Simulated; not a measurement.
**YNi5: from the listed structure to its properties**

The task, for YNi5: find the equilibrium cell.

Computed with an electronic-structure code (DFT r2SCAN, scalar-relativistic, plane waves, PAW, unless a step's input says otherwise).

### Step 1. Starting point

It takes space group P6/mmm (No. 191, hexagonal). The conventional cell has a = 4.880 Å, b = 4.880 Å, c = 3.980 Å, α = 90.00°, β = 90.00°, γ = 120.00°. Around Y (site symmetry 6/mmm) lie 18 Ni at 2.82 to 3.15 Å. Around Ni (site symmetry mmm) lie 8 Ni at 2.44 Å. Ni (site symmetry -6m2) is surrounded by 9 Ni at 2.44 to 2.82 Å and 3 Y at 2.82 Å.

Coordinates:

```cif
data_structure
_symmetry_space_group_name_H-M 'P 1'
_symmetry_Int_Tables_number 1
_cell_length_a 4.8800
_cell_length_b 4.8800
_cell_length_c 3.9800
_cell_angle_alpha 90.000
_cell_angle_beta 90.000
_cell_angle_gamma 120.000
_cell_volume 82.08
loop_
_atom_site_label
_atom_site_type_symbol
_atom_site_fract_x
_atom_site_fract_y
_atom_site_fract_z
_atom_site_occupancy
Y1 Y 0.00000 0.00000 0.00000 1
Ni1 Ni 0.50000 0.00000 0.50000 1
Ni2 Ni 0.50000 0.50000 0.50000 1
Ni3 Ni 0.00000 0.50000 0.50000 1
Ni4 Ni 0.33333 0.66667 0.00000 1
Ni5 Ni 0.66667 0.33333 0.00000 1
```

The structure comes from the Crystallography Open Database.

(A quick probe on a coarse mesh, which set the mesh and smearing, is not shown.)

### Step 3. Relaxing cell and atoms

Contents of input.yaml:

```yaml
crystal:
  lattice:
    - [4.88, 0.0, 0.0]
    - [-2.44, 4.2262039705, 0.0]
    - [0.0, 0.0, 3.98]
  atoms:
    - { symbol: "Y", position: [0.0, 0.0, 0.0] }
    - { symbol: Ni, position: [0.5, 0.0, 0.5], spin: 0.6 }
    - { symbol: Ni, position: [0.5, 0.5, 0.5], spin: 0.6 }
    - { symbol: Ni, position: [0.0, 0.5, 0.5], spin: 0.6 }
    - { symbol: Ni, position: [0.3333333333, 0.6666666667, 0.0], spin: 0.48 }
    - { symbol: Ni, position: [0.6666666667, 0.3333333333, 0.0], spin: 0.48 }
basis:
  ecutwfc: 500
kpoints:
  mp_grid: { grid: [12, 12, 10] }
hamiltonian:
  xc: r2scan
scf:
  occupations: { method: gaussian, width: 0.1 }
output:
  forces: true
  stress: true
  eigenvalues: true
  populations: true
magnetization:
  spin_polarized: true
relax:
  adjacent_minimum: "off"
  f_tol: 0.005
  max_steps: 80
  cell: { stress_tol: 0.05 }
```

On the command line:

```bash
$ dft run input.yaml --threads 1 --pin off --max-ram 2560MiB --backend cpu --events-out ev --progress --plain --runs-dir out
```

**Question.** What will these runs give? Wanted: relaxed cell; volume; total moment.

**Answer**, as computed:

```
            quantity                                                                       value
        relaxed cell  a = 4.845 Å, b = 4.845 Å, c = 3.912 Å, α = 90.00°, β = 90.00°, γ = 120.00°
space group (0.01 Å)                                                            P6/mmm (No. 191)
              volume                                                               13.25 Å³/atom
        total moment                                                                1.92 μB/cell
```

What this shows: Relaxation lowered the volume by 3.1 %. That is more than thermal expansion of the reported cell explains. Against the measured lattice constant a of YNi5, 4.891 Å (a printed reference work, monograph), the calculated 4.845 Å is off by -0.9 %. Against the measured lattice constant c of YNi5, 3.961 Å (a printed reference work, monograph), the calculated 3.912 Å is off by -1.2 %. That is the cell relaxed with r2SCAN, without thermal expansion or zero-point motion. Other magnetic orders or occupations could lie lower; they were not searched in full. The small moment in this metal comes from r2SCAN alone, which enlarges such moments; no other functional was run here.

**Sources of the measured values.**

A printed reference work, monograph reports, for a bulk crystal of YNi5: lattice constant a 4.891 Å; lattice constant c 3.961 Å.

Wall times with 6 atoms in the input: r2SCAN single point, 86 s; r2SCAN cell relaxation, 23 min. They ran on one thread of Intel Xeon Platinum 8175M (Skylake/Cascade Lake). This isn't a like-for-like benchmark. The hosts were shared with other jobs. The program was a development build.
